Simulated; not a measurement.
# SiC: symmetry broken, then relaxed, part 2 of 4

Aim: for SiC, disturb the structure and relax it again and break the symmetry and see whether a relaxation comes back.

DFT PBE, scalar-relativistic, plane waves, PAW. The steps go on from the part before.

### 5 Relaxing from there

input.yaml

```yaml
crystal:
  lattice:
    - [-3.0941201809, 0.0, 0.0]
    - [0.0, 5.3591733581, 0.0]
    - [1.5470600904, -2.679586679, -10.1293392004]
  atoms:
    - { symbol: Si, position: [0.0277041001, 0.6889082068, 0.0739710541] }
    - { symbol: Si, position: [0.5344517121, 0.2065809388, 0.0503405703] }
    - { symbol: Si, position: [0.8058142982, 0.1293811977, 0.581298654] }
    - { symbol: Si, position: [0.256341514, 0.5994412811, 0.5430129704] }
    - { symbol: Si, position: [0.6835445652, 0.6558279282, 0.3012485106] }
    - { symbol: Si, position: [0.1285558783, 0.1562725153, 0.3229523764] }
    - { symbol: Si, position: [0.9279338337, 0.8868575164, 0.7983696345] }
    - { symbol: Si, position: [0.3841666098, 0.4252429271, 0.8258312525] }
    - { symbol: C, position: [0.0711964311, 0.7793753194, 0.2491546307] }
    - { symbol: C, position: [0.6789961231, 0.3041505682, 0.2512304777] }
    - { symbol: C, position: [0.841628879, 0.1652536356, 0.7519840418] }
    - { symbol: C, position: [0.4085636752, 0.7516055852, 0.7484010666] }
    - { symbol: C, position: [0.2395430231, 0.2630685498, 0.5057409875] }
    - { symbol: C, position: [0.760009167, 0.7364836403, 0.4933633927] }
    - { symbol: C, position: [0.4576115279, 0.5078850599, 0.9984695229] }
    - { symbol: C, position: [1.0419406622, 0.9916671302, 1.0006348573] }
basis:
  ecutwfc: 420
kpoints:
  mp_grid: { grid: [8, 8, 8] }
hamiltonian:
  xc: pbe
scf:
  occupations: { method: gaussian, width: 0.05 }
output:
  forces: true
  stress: true
  eigenvalues: true
relax:
  adjacent_minimum: "off"
  f_tol: 0.01
  max_steps: 80
  cell: { stress_tol: 0.1 }
```

On the command line:

```sh
$ dft run input.yaml --threads 2 --pin off --max-ram 5120MiB --backend cpu --events-out ev --progress --plain --runs-dir out
```

What it wrote:

```text
Warning: RAYON_NUM_THREADS=2 ignored (pool sized by the plan → 2); use --threads N
Engine: dft, x86_64-unknown-linux-gnu
Pseudopotentials: kind: paw
Pseudopotential: Si, paw, valence charge 4, recommended cutoff 420 eV (normal), Si.paw
Pseudopotential: C, paw, valence charge 4, recommended cutoff 420 eV (normal), C.paw
Functional definition: PBE
  parameter kappa = 0.804
  parameter beta = 0.06672455060314922
  exchange = pbe_x(kappa = kappa, mu = beta*pi^2/3)
  correlation = pbe_c(beta = beta)
Crystal: 16 atoms, lattice volume = 167.964 Å³
Basis set: ecut = 420 eV, 3281 PW (Γ), exchange–correlation on 48×72×144 points (8 copies of the dense FFT grid, shifted against one another)
Bands: 48, of which v1, the nominal top of the filled ones, is band 32 counted from 1 (31 counted from 0)
Symmetry: 1 space group operations
Space group: P1 (ITA 1), of the structure as read, at distance tolerance 5.5e-5 Å
k-points: 260 of 512 (time reversal used)
Non-local potential: Si, projectors of the file, l = 0: 2, l = 1: 2, l = 2: 2
Non-local potential: C, projectors of the file, l = 0: 2, l = 1: 2, l = 2: 1
PAW form: soft (Blöchl's): semilocal exchange-correlation on the pseudo side does not see the compensation charge
PAW one-centre angular grid: Si, 110 points (default); XC on 64 Gauss nodes
PAW one-centre angular grid: C, 110 points (default); XC on 64 Gauss nodes
Initial density: superposition of atomic densities (neutral atoms: chi_scale 0, normalization atom), corrected by the library's trained network
Initial wavefunctions: pseudopotential atomic-orbital guess
Functional: x = pbe(κ = 0.804, μ = 0.2195149727645171), c = pbe(β = 0.06672455060314922)
SCF iter   1: F=—  HF=-7091.371629 eV  |F-HF|=—  |Δ(HF+E_count)|=         —  Δρ=3.32e-3  dr2=2.02e-2  ethr=1.77e-3  ⟨swp⟩=6.4  Hψ=61245  notcnv=0  defer=888
preconditioner: auto → Resta (q_TF=auto, 2.323 Å⁻¹)  ε∞=4.9  [insulator: Δε(μ)=1.244 eV  Ē_g=11.538 eV  σ=0.050 eV  W_gap=1.00  n_scr=26 (ndim 8)  ℏωp=22.9 eV  f_vac=0.000  D(μ)=0.00/eV (n_scr^D=0)  ε∞_Penn≈4.9]
SCF iter   2: F=—  HF=-7091.371103 eV  |F-HF|=—  |Δ(HF+E_count)|=   5.25e-4  Δρ=1.58e-3  dr2=3.71e-3  ethr=3.16e-5  ⟨swp⟩=2.3  Hψ=19904  notcnv=0  defer=1405
SCF iter   3: F=—  HF=-7091.371410 eV  |F-HF|=—  |Δ(HF+E_count)|=   3.07e-4  Δρ=4.57e-4  dr2=3.35e-4  ethr=5.80e-6  ⟨swp⟩=2.7  Hψ=18664  notcnv=0  defer=1405
SCF iter   4: F=—  HF=-7091.371471 eV  |F-HF|=—  |Δ(HF+E_count)|=   6.01e-5  Δρ=1.03e-4  dr2=1.63e-5  ethr=5.23e-7  ⟨swp⟩=2.6  Hψ=17469  notcnv=0  defer=1405
SCF iter   5: F=—  HF=-7091.371297 eV  |F-HF|=—  |Δ(HF+E_count)|=   1.74e-4  Δρ=3.16e-5  dr2=2.24e-6  ethr=2.54e-8  ⟨swp⟩=2.0  Hψ=16810  notcnv=0  defer=1405
SCF iter   6: F=—  HF=-7091.371297 eV  |F-HF|=—  |Δ(HF+E_count)|=   1.19e-7  Δρ=9.45e-6  dr2=1.44e-7  ethr=3.51e-9  ⟨swp⟩=2.0  Hψ=16969  notcnv=0  defer=1405
SCF iter   7: F=-7091.371297 eV  HF=-7091.371297 eV  |F-HF|=4.64e-10  |Δ(HF+E_count)|=   7.29e-8  Δρ=2.31e-6  dr2=1.03e-8  ethr=1.56e-10  ⟨swp⟩=12.4  Hψ=65114  notcnv=0
SCF 1 converged in 7 iterations: F = -7091.371297 eV  dr2 = 1.03e-8
relax step   1: F+E_penalty+E_count = -7091.37129685 eV  Δ(F+E_penalty+E_count) = +0.000e0 eV  max|allowed force component| = 7.742e0 eV/Å  Δτ_max = 0.0000 Å  P = +9.941 GPa  Ω = 167.964 Å³  (7 SCF iters, dr2 threshold 1.00e-7 eV, accepted)
Crystal: 16 atoms, lattice volume = 167.095 Å³
Basis set: ecut = 420 eV, 3275 PW (Γ), exchange–correlation on 48×72×144 points (8 copies of the dense FFT grid, shifted against one another)
Initial density: handed on by an earlier stage of this run
Initial wavefunctions: those handed on with the density
iter 1 solved again at ethr=1.75e-3 eV; its pass at ethr=3.10e-3 eV (dr2=1.12e0 eV) is discarded
SCF iter   1: F=—  HF=-7095.902793 eV  |F-HF|=—  |Δ(HF+E_count)|=         —  Δρ=2.47e-2  dr2=1.13e0  ethr=1.75e-3  ⟨swp⟩=2.9  Hψ=67523  notcnv=0  defer=1
preconditioner: auto → Resta (q_TF=auto, 2.325 Å⁻¹)  ε∞=4.8  [insulator: Δε(μ)=2.056 eV  Ē_g=11.785 eV  σ=0.050 eV  W_gap=1.00  n_scr=26 (ndim 8)  ℏωp=23.0 eV  f_vac=0.000  D(μ)=0.00/eV (n_scr^D=0)  ε∞_Penn≈4.8]
SCF iter   2: F=—  HF=-7095.599728 eV  |F-HF|=—  |Δ(HF+E_count)|=   3.03e-1  Δρ=1.16e-2  dr2=2.28e-1  ethr=1.75e-3  ⟨swp⟩=3.5  Hψ=22867  notcnv=0  defer=31
SCF iter   3: F=—  HF=-7095.533822 eV  |F-HF|=—  |Δ(HF+E_count)|=   6.59e-2  Δρ=2.10e-3  dr2=5.55e-3  ethr=3.56e-4  ⟨swp⟩=3.7  Hψ=25774  notcnv=0  defer=224
SCF iter   4: F=—  HF=-7095.533627 eV  |F-HF|=—  |Δ(HF+E_count)|=   1.95e-4  Δρ=6.07e-4  dr2=5.39e-4  ethr=8.67e-6  ⟨swp⟩=2.3  Hψ=19607  notcnv=0  defer=224
SCF iter   5: F=—  HF=-7095.533754 eV  |F-HF|=—  |Δ(HF+E_count)|=   1.27e-4  Δρ=9.94e-5  dr2=1.38e-5  ethr=8.42e-7  ⟨swp⟩=2.8  Hψ=19849  notcnv=0  defer=224
SCF iter   6: F=-7095.533760 eV  HF=-7095.533761 eV  |F-HF|=5.16e-7  |Δ(HF+E_count)|=   6.95e-6  Δρ=2.80e-5  dr2=1.38e-6  ethr=2.50e-9  ⟨swp⟩=10.6  Hψ=70646  notcnv=0
SCF 2 converged in 6 iterations: F = -7095.533760 eV  dr2 = 1.38e-6
relax step   2: F+E_penalty+E_count = -7095.53376036 eV  Δ(F+E_penalty+E_count) = -4.162e0 eV  max|allowed force component| = 4.049e0 eV/Å  Δτ_max = 0.1682 Å  P = +4.497 GPa  Ω = 167.095 Å³  energy of the carried Pulay correction = +1.442e-3 eV  (6 SCF iters, dr2 threshold 1.60e-6 eV, accepted)
Crystal: 16 atoms, lattice volume = 167.439 Å³
iter 1 solved again at ethr=1.61e-3 eV; its pass at ethr=3.10e-3 eV (dr2=1.03e0 eV) is discarded
SCF iter   1: F=—  HF=-7097.648922 eV  |F-HF|=—  |Δ(HF+E_count)|=         —  Δρ=2.27e-2  dr2=1.03e0  ethr=1.61e-3  ⟨swp⟩=3.0  Hψ=67668  notcnv=0  defer=1
preconditioner: auto → Resta (q_TF=auto, 2.324 Å⁻¹)  ε∞=4.8  [insulator: Δε(μ)=2.206 eV  Ē_g=11.853 eV  σ=0.050 eV  W_gap=1.00  n_scr=26 (ndim 8)  ℏωp=23.0 eV  f_vac=0.000  D(μ)=0.00/eV (n_scr^D=0)  ε∞_Penn≈4.8]
SCF iter   2: F=—  HF=-7097.353414 eV  |F-HF|=—  |Δ(HF+E_count)|=   2.96e-1  Δρ=1.04e-2  dr2=1.93e-1  ethr=1.61e-3  ⟨swp⟩=3.9  Hψ=23067  notcnv=0  defer=120
SCF iter   3: F=—  HF=-7097.290405 eV  |F-HF|=—  |Δ(HF+E_count)|=   6.30e-2  Δρ=1.41e-3  dr2=2.33e-3  ethr=3.02e-4  ⟨swp⟩=4.0  Hψ=26497  notcnv=0  defer=261
SCF iter   4: F=—  HF=-7097.290481 eV  |F-HF|=—  |Δ(HF+E_count)|=   7.56e-5  Δρ=4.17e-4  dr2=2.66e-4  ethr=3.64e-6  ⟨swp⟩=2.3  Hψ=20283  notcnv=0  defer=262
SCF iter   5: F=—  HF=-7097.290344 eV  |F-HF|=—  |Δ(HF+E_count)|=   1.37e-4  Δρ=7.85e-5  dr2=8.86e-6  ethr=4.16e-7  ⟨swp⟩=2.6  Hψ=18865  notcnv=0  defer=262
SCF iter   6: F=-7097.290347 eV  HF=-7097.290347 eV  |F-HF|=5.23e-8  |Δ(HF+E_count)|=   3.74e-6  Δρ=1.31e-5  dr2=2.45e-7  ethr=2.50e-9  ⟨swp⟩=10.3  Hψ=68030  notcnv=0
SCF 3 converged in 6 iterations: F = -7097.290347 eV  dr2 = 2.45e-7
relax step   3: F+E_penalty+E_count = -7097.29034747 eV  Δ(F+E_penalty+E_count) = -1.757e0 eV  max|allowed force component| = 7.741e-2 eV/Å  Δτ_max = 0.1237 Å  P = +0.663 GPa  Ω = 167.439 Å³  energy of the carried Pulay correction = +8.701e-4 eV  (6 SCF iters, dr2 threshold 1.60e-6 eV, accepted)
Crystal: 16 atoms, lattice volume = 167.812 Å³
iter 1 solved again at ethr=1.85e-6 eV; its pass at ethr=3.10e-3 eV (dr2=1.18e-3 eV) is discarded
SCF iter   1: F=—  HF=-7097.292079 eV  |F-HF|=—  |Δ(HF+E_count)|=         —  Δρ=7.81e-4  dr2=1.20e-3  ethr=1.85e-6  ⟨swp⟩=2.6  Hψ=43221  notcnv=0
preconditioner: auto → Resta (q_TF=auto, 2.323 Å⁻¹)  ε∞=4.8  [insulator: Δε(μ)=2.217 eV  Ē_g=11.837 eV  σ=0.050 eV  W_gap=1.00  n_scr=26 (ndim 8)  ℏωp=22.9 eV  f_vac=0.000  D(μ)=0.00/eV (n_scr^D=0)  ε∞_Penn≈4.8]
SCF iter   2: F=—  HF=-7097.291603 eV  |F-HF|=—  |Δ(HF+E_count)|=   4.76e-4  Δρ=3.22e-4  dr2=1.69e-4  ethr=1.85e-6  ⟨swp⟩=2.2  Hψ=20527  notcnv=0
SCF iter   3: F=—  HF=-7097.291562 eV  |F-HF|=—  |Δ(HF+E_count)|=   4.09e-5  Δρ=8.63e-5  dr2=1.01e-5  ethr=2.64e-7  ⟨swp⟩=2.3  Hψ=20598  notcnv=0
SCF iter   4: F=-7097.291562 eV  HF=-7097.291562 eV  |F-HF|=1.13e-7  |Δ(HF+E_count)|=   1.37e-7  Δρ=1.47e-5  dr2=3.10e-7  ethr=2.50e-9  ⟨swp⟩=12.1  Hψ=72792  notcnv=0
SCF 4 converged in 4 iterations: F = -7097.291562 eV  dr2 = 3.10e-7
relax step   4: F+E_penalty+E_count = -7097.29156210 eV  Δ(F+E_penalty+E_count) = -1.215e-3 eV  max|allowed force component| = 2.364e-3 eV/Å  Δτ_max = 0.0045 Å  P = +0.177 GPa  Ω = 167.812 Å³  energy of the carried Pulay correction = +2.515e-4 eV  (4 SCF iters, dr2 threshold 1.60e-6 eV, accepted)
Crystal: 16 atoms, lattice volume = 167.948 Å³
iter 1 solved again at ethr=1.36e-7 eV; its pass at ethr=3.10e-3 eV (dr2=8.73e-5 eV) is discarded
SCF iter   1: F=—  HF=-7097.291607 eV  |F-HF|=—  |Δ(HF+E_count)|=         —  Δρ=1.99e-4  dr2=8.41e-5  ethr=1.36e-7  ⟨swp⟩=1.0  Hψ=35622  notcnv=0
preconditioner: auto → Resta (q_TF=auto, 2.323 Å⁻¹)  ε∞=4.8  [insulator: Δε(μ)=2.221 eV  Ē_g=11.833 eV  σ=0.050 eV  W_gap=1.00  n_scr=26 (ndim 8)  ℏωp=22.9 eV  f_vac=0.000  D(μ)=0.00/eV (n_scr^D=0)  ε∞_Penn≈4.8]
SCF iter   2: F=—  HF=-7097.291416 eV  |F-HF|=—  |Δ(HF+E_count)|=   1.91e-4  Δρ=5.95e-5  dr2=7.93e-6  ethr=1.31e-7  ⟨swp⟩=2.9  Hψ=21847  notcnv=0
SCF iter   3: F=—  HF=-7097.291414 eV  |F-HF|=—  |Δ(HF+E_count)|=   1.40e-6  Δρ=2.20e-5  dr2=8.10e-7  ethr=1.24e-8  ⟨swp⟩=2.7  Hψ=21617  notcnv=0
SCF iter   4: F=-7097.291415 eV  HF=-7097.291415 eV  |F-HF|=9.30e-9  |Δ(HF+E_count)|=   2.07e-7  Δρ=2.73e-6  dr2=1.14e-8  ethr=1.47e-10  ⟨swp⟩=8.5  Hψ=57422  notcnv=0
SCF 5 converged in 4 iterations: F = -7097.291415 eV  dr2 = 1.14e-8
relax step   5: F+E_penalty+E_count = -7097.29141457 eV  Δ(F+E_penalty+E_count) = +1.475e-4 eV  max|allowed force component| = 2.815e-4 eV/Å  Δτ_max = 0.0002 Å  P = +0.002 GPa  Ω = 167.948 Å³  energy of the carried Pulay correction = +2.634e-5 eV  (4 SCF iters, dr2 threshold 9.41e-8 eV, accepted)
Initial wavefunctions: pseudopotential atomic-orbital guess (no wavefunctions were taken with the density)
iter 1 solved again at ethr=1.05e-7 eV; its pass at ethr=3.10e-3 eV (dr2=6.73e-5 eV) is discarded
SCF iter   1: F=—  HF=-7097.291566 eV  |F-HF|=—  |Δ(HF+E_count)|=         —  Δρ=5.36e-6  dr2=2.26e-8  ethr=1.05e-7  ⟨swp⟩=3.3  Hψ=98166  notcnv=0  defer=1
eigensolver tolerance schedule: the retry pair's looser diagonalisation over-reported the residual by 2980.74 of it (diagonalisation noise at 0.11 of the residual, at the tolerance the schedule requests for it); recorded, not acted on — ethr = c·dr2/N_el stays at c = 1.0e-1
preconditioner: auto → Resta (q_TF=auto, 2.323 Å⁻¹)  ε∞=4.8  [insulator: Δε(μ)=2.224 eV  Ē_g=11.834 eV  σ=0.050 eV  W_gap=1.00  n_scr=26 (ndim 8)  ℏωp=22.9 eV  f_vac=0.000  D(μ)=0.00/eV (n_scr^D=0)  ε∞_Penn≈4.8]
SCF iter   2: F=—  HF=-7097.291398 eV  |F-HF|=—  |Δ(HF+E_count)|=   1.69e-4  Δρ=2.80e-6  dr2=8.65e-9  ethr=3.53e-11  ⟨swp⟩=3.0  Hψ=27303  notcnv=0
SCF iter   3: F=—  HF=-7097.291398 eV  |F-HF|=—  |Δ(HF+E_count)|=   2.73e-9  Δρ=1.81e-6  dr2=3.80e-9  ethr=1.35e-11  ⟨swp⟩=1.0  Hψ=12469  notcnv=0
SCF iter   4: F=-7097.291398 eV  HF=-7097.291398 eV  |F-HF|=6.37e-12  |Δ(HF+E_count)|=   3.13e-9  Δρ=3.17e-7  dr2=1.66e-10  ethr=1.00e-12  ⟨swp⟩=5.2  Hψ=52181  notcnv=0
SCF 6 converged in 4 iterations: F = -7097.291398 eV  dr2 = 1.66e-10
relax step   6: F+E_penalty+E_count = -7097.29139792 eV  Δ(F+E_penalty+E_count) = +1.664e-5 eV  max|allowed force component| = 2.937e-4 eV/Å  Δτ_max = 0.0000 Å  P = +0.022 GPa  Ω = 167.948 Å³  stress off target by 2.20e-2 GPa  SCF on the basis re-selected at this cell (its energy is not comparable with the rows above)  (4 SCF iters)
basis re-selected at this cell: Δ(F+E_penalty+E_count) = +1.664e-5 eV, ΔP = +0.020 GPa vs the last step (what re-selecting the basis moved, of the pressure what is left beyond the Pulay correction that the steps carried, after the strain that the cell walked since its last selection, with what the two solves' SCF thresholds leave and, on support functions, any second-order correction that the steps lacked; it is no measure of the basis error at this ecutwfc). This SCF's stress stands 2.20e-2 GPa from its target on what of the cell is left free (relax.cell.stress_tol is 1.00e-1 GPa) and its largest allowed force component is 2.94e-4 eV/Å (relax.f_tol is 1.00e-2 eV/Å): within both
SCF converged after 4 iterations
Free energy (F): -7097.291398 eV
Harris-Foulkes:  -7097.291398 eV  (|F-HF|=6.37e-12)
Internal energy: -7097.291398 eV  (E = F + TS)
E sigma→0 (E₀):  -7097.291398 eV
Fermi energy:    10.476444 eV
--- Per-component energies (eV) ---
  E_band       = 220.327357
  E_kinetic    = 1079.601186
  E_local      = -845.545081  (includes V_loc(G=0)·N_el)
  E_nonlocal   = 413.240510
  E_hartree    = 259.274611
  E_xc         = -842.059538
  E_vxc        = -872.409297  (∫ρ·V_xc dr)
  E_paw        = -4896.140699  (= ΣΔE_a)
  E_vpaw       = -73.109380  (= ΣTr[D̂ρ^β])
  E_aug_tail   = 0.000096  (compensation charges beyond the density's cutoff)
  E_ewald      = -2265.662483
  E_smearing   = -0.000000  (= −TS)
  E_closure    = -0.000000  (closes the sum)
  Σ components = -7097.291398   (vs F -7097.291398, Δ=0.00e0)
--- Forces (eV/Å), atoms counted from 1 ---
  atom   1  Si    -0.00005126     0.00002683    -0.00011208
  atom   2  Si    -0.00002023     0.00003817    -0.00015654
  atom   3  Si    -0.00007490    -0.00010553    -0.00006634
  atom   4  Si    -0.00007113     0.00005601    -0.00011855
  atom   5  Si     0.00003400    -0.00009760     0.00023419
  atom   6  Si    -0.00010097    -0.00008669     0.00029433
  atom   7  Si    -0.00001412     0.00011991     0.00008293
  atom   8  Si    -0.00001643    -0.00006272     0.00010739
  atom   9  C     -0.00008556     0.00014162    -0.00010345
  atom  10  C      0.00018211     0.00007906     0.00002879
  atom  11  C     -0.00002358     0.00001133    -0.00018310
  atom  12  C      0.00011338    -0.00005800    -0.00019702
  atom  13  C     -0.00002206    -0.00005427     0.00010333
  atom  14  C      0.00011589     0.00000651     0.00011942
  atom  15  C      0.00000774     0.00003169    -0.00005440
  atom  16  C      0.00002697    -0.00004442     0.00003186
  max |Σ_I F_I| component: 1.07e-5 eV/Å
--- Stress (GPa, compression-positive) ---
        0.021388       0.000357       0.000182
        0.000357       0.021846      -0.000039
        0.000182      -0.000039       0.021706
  P = ⅓ Tr σ = 0.0216 GPa (0.216 kbar)
--- Band table (eV; the first three rows and the last of 260) ---
  k-point 0: bands = ["-6.0018", "-4.8385", "-4.8025", "-2.4890", "-2.4524", "-2.4524", "-1.4410", "-1.4410", "0.8362", "1.3554", "1.3554", "2.0499", "2.0500", "5.0116", "5.0516", "5.5816", "5.5817", "6.3733", "6.3733", "6.8887", "6.8887", "7.8223", "7.8223", "8.1834", "8.1842", "8.6425", "8.6432", "8.7825", "8.7832", "9.3143", "9.3643", "9.3648", "11.9966", "11.9966", "13.5395", "13.5396", "14.3207", "14.9002", "15.3718", "15.3719", "15.4673", "15.5389", "16.2466", "16.2470", "16.2952", "16.2960", "16.5514", "16.5515"]
  k-point 1: bands = ["-5.9829", "-5.0918", "-4.5190", "-2.5782", "-2.5294", "-2.3594", "-1.5652", "-1.3233", "0.9561", "1.1885", "1.4228", "1.9842", "2.2690", "4.3143", "5.2535", "5.7215", "5.7557", "6.2734", "6.4995", "6.7664", "7.1859", "7.6274", "7.9939", "8.1927", "8.1935", "8.5825", "8.5833", "8.8470", "8.8477", "9.2025", "9.3504", "9.3509", "11.9247", "11.9705", "13.3447", "13.8513", "14.3343", "14.8542", "15.0642", "15.3833", "15.5421", "15.5943", "16.2593", "16.2598", "16.3027", "16.3035", "16.6385", "16.6464"]
  k-point 2: bands = ["-5.9262", "-5.3295", "-4.1919", "-2.8130", "-2.5868", "-2.2564", "-1.6885", "-1.2225", "1.0348", "1.2829", "1.3315", "2.1265", "2.5137", "3.6154", "4.9014", "5.5904", "6.2009", "6.4739", "6.6495", "6.9017", "7.4208", "7.4929", "8.1293", "8.2199", "8.2207", "8.4897", "8.4905", "8.8862", "8.9525", "8.9532", "9.3091", "9.3097", "11.8232", "11.8244", "13.3453", "14.0789", "14.3748", "14.7511", "14.8810", "15.0701", "15.7224", "15.7339", "16.2915", "16.2920", "16.3215", "16.3222", "16.6042", "16.7418"]
  k-point 259: bands = ["-2.6344", "-2.4527", "-2.4526", "-2.1019", "-1.8574", "-1.4413", "-1.4413", "-1.1273", "0.8975", "1.1861", "1.3552", "1.3552", "2.0495", "2.0495", "2.3796", "2.7846", "4.5176", "5.3172", "5.5816", "5.5817", "6.1432", "6.3741", "6.3742", "6.8884", "6.8884", "6.9972", "7.0250", "7.1630", "7.8001", "7.8231", "7.8231", "8.2474", "11.5889", "11.7081", "11.9973", "11.9973", "13.5403", "13.5403", "13.5454", "14.0205", "14.5995", "15.1033", "15.3725", "15.3725", "16.4932", "16.5511", "16.5512", "16.8568"]
--- Relaxed structure (5 steps of the walk, 5 accepted, 1 SCFs on fresh bases) ---
  F+E_penalty+E_count = -7097.29139792 eV   max|allowed force component| = 2.937e-4 eV/Å   (the final SCF, on the basis selected at the relaxed cell)
  cell:  # Å, volume = 167.9481 Å³
    - [-3.0941183211219845, 2.707589836450056e-6, 9.889945766003573e-7]
    - [-4.689683162838477e-6, 5.358883971937933, 1.2416762401716132e-6]
    - [1.5470647430618247, -2.6794456865981875, -10.128934039128158]
  atoms:
    - { symbol: Si, position: [0.031075059725612038, 0.6977345614421683, 0.06215426644862853] }
    - { symbol: Si, position: [0.5310774406406562, 0.19773469942859376, 0.06215442597462093] }
    - { symbol: Si, position: [0.7810747354031226, 0.11442077914358117, 0.5621548728505912] }
    - { symbol: Si, position: [0.28107742295488897, 0.6144195743821583, 0.5621542558199032] }
    - { symbol: Si, position: [0.656049934314975, 0.6560420519451984, 0.3121002556816541] }
    - { symbol: Si, position: [0.15605020660725455, 0.15604182010879372, 0.312100505944184] }
    - { symbol: Si, position: [0.9060520078026246, 0.906057094648552, 0.8120989216983705] }
    - { symbol: Si, position: [0.4060488776474733, 0.40605827435866754, 0.8120988891443306] }
    - { symbol: C, position: [0.12509488551813872, 0.7917447186799134, 0.2501937738302626] }
    - { symbol: C, position: [0.6250998608134927, 0.29174549715702924, 0.25019452218446064] }
    - { symbol: C, position: [0.8750960303351232, 0.20844744678655727, 0.7501931429092051] }
    - { symbol: C, position: [0.37510033488455163, 0.7084476822536611, 0.7501927644007018] }
    - { symbol: C, position: [0.24977453706179967, 0.24977827984554038, 0.4995539548509179] }
    - { symbol: C, position: [0.74977837380402, 0.749778241596539, 0.49955391305908886] }
    - { symbol: C, position: [0.499774913862821, 0.49977533846065386, 0.9995525588717958] }
    - { symbol: C, position: [0.9997773786234461, 0.9997759397623929, 0.9995529763312854] }
```

It took 4.4 min on 2 threads of AMD EPYC 9R45 (Zen 5), shared host; peak memory 1.7 GiB.

Step by step:

```csv
step,E - E(step 1) (eV/cell),largest force component (eV/Å),pressure (GPa),volume (Å³)
1,0.0000,7.7419,9.94,167.96
2,-4.1625,4.0487,4.50,167.09
3,-5.9191,0.0774,0.66,167.44
4,-5.9203,0.0024,0.18,167.81
5,-5.9201,0.0003,0.00,167.95
6,-5.9201,0.0003,0.02,167.95
```

Step 1 is the start. Step 6 repeats the geometry before it on a plane-wave basis chosen anew for that cell, so its energy need not be comparable with the rows above.

|  | before | after | change |
| --- | --- | --- | --- |
| a (Å) | 3.094 | 3.094 | 0.0 % |
| b (Å) | 5.359 | 5.359 | 0.0 % |
| c (Å) | 10.591 | 10.591 | 0.0 % |
| volume (Å³/atom) | 10.50 | 10.50 | 0.0 % |
| shortest distance (Å) | 1.600 | 1.893 | +18.3 % |
| space group (0.01 Å) | P1 | P6_3mc | changed |

(Part 2 of 4 ends here.)
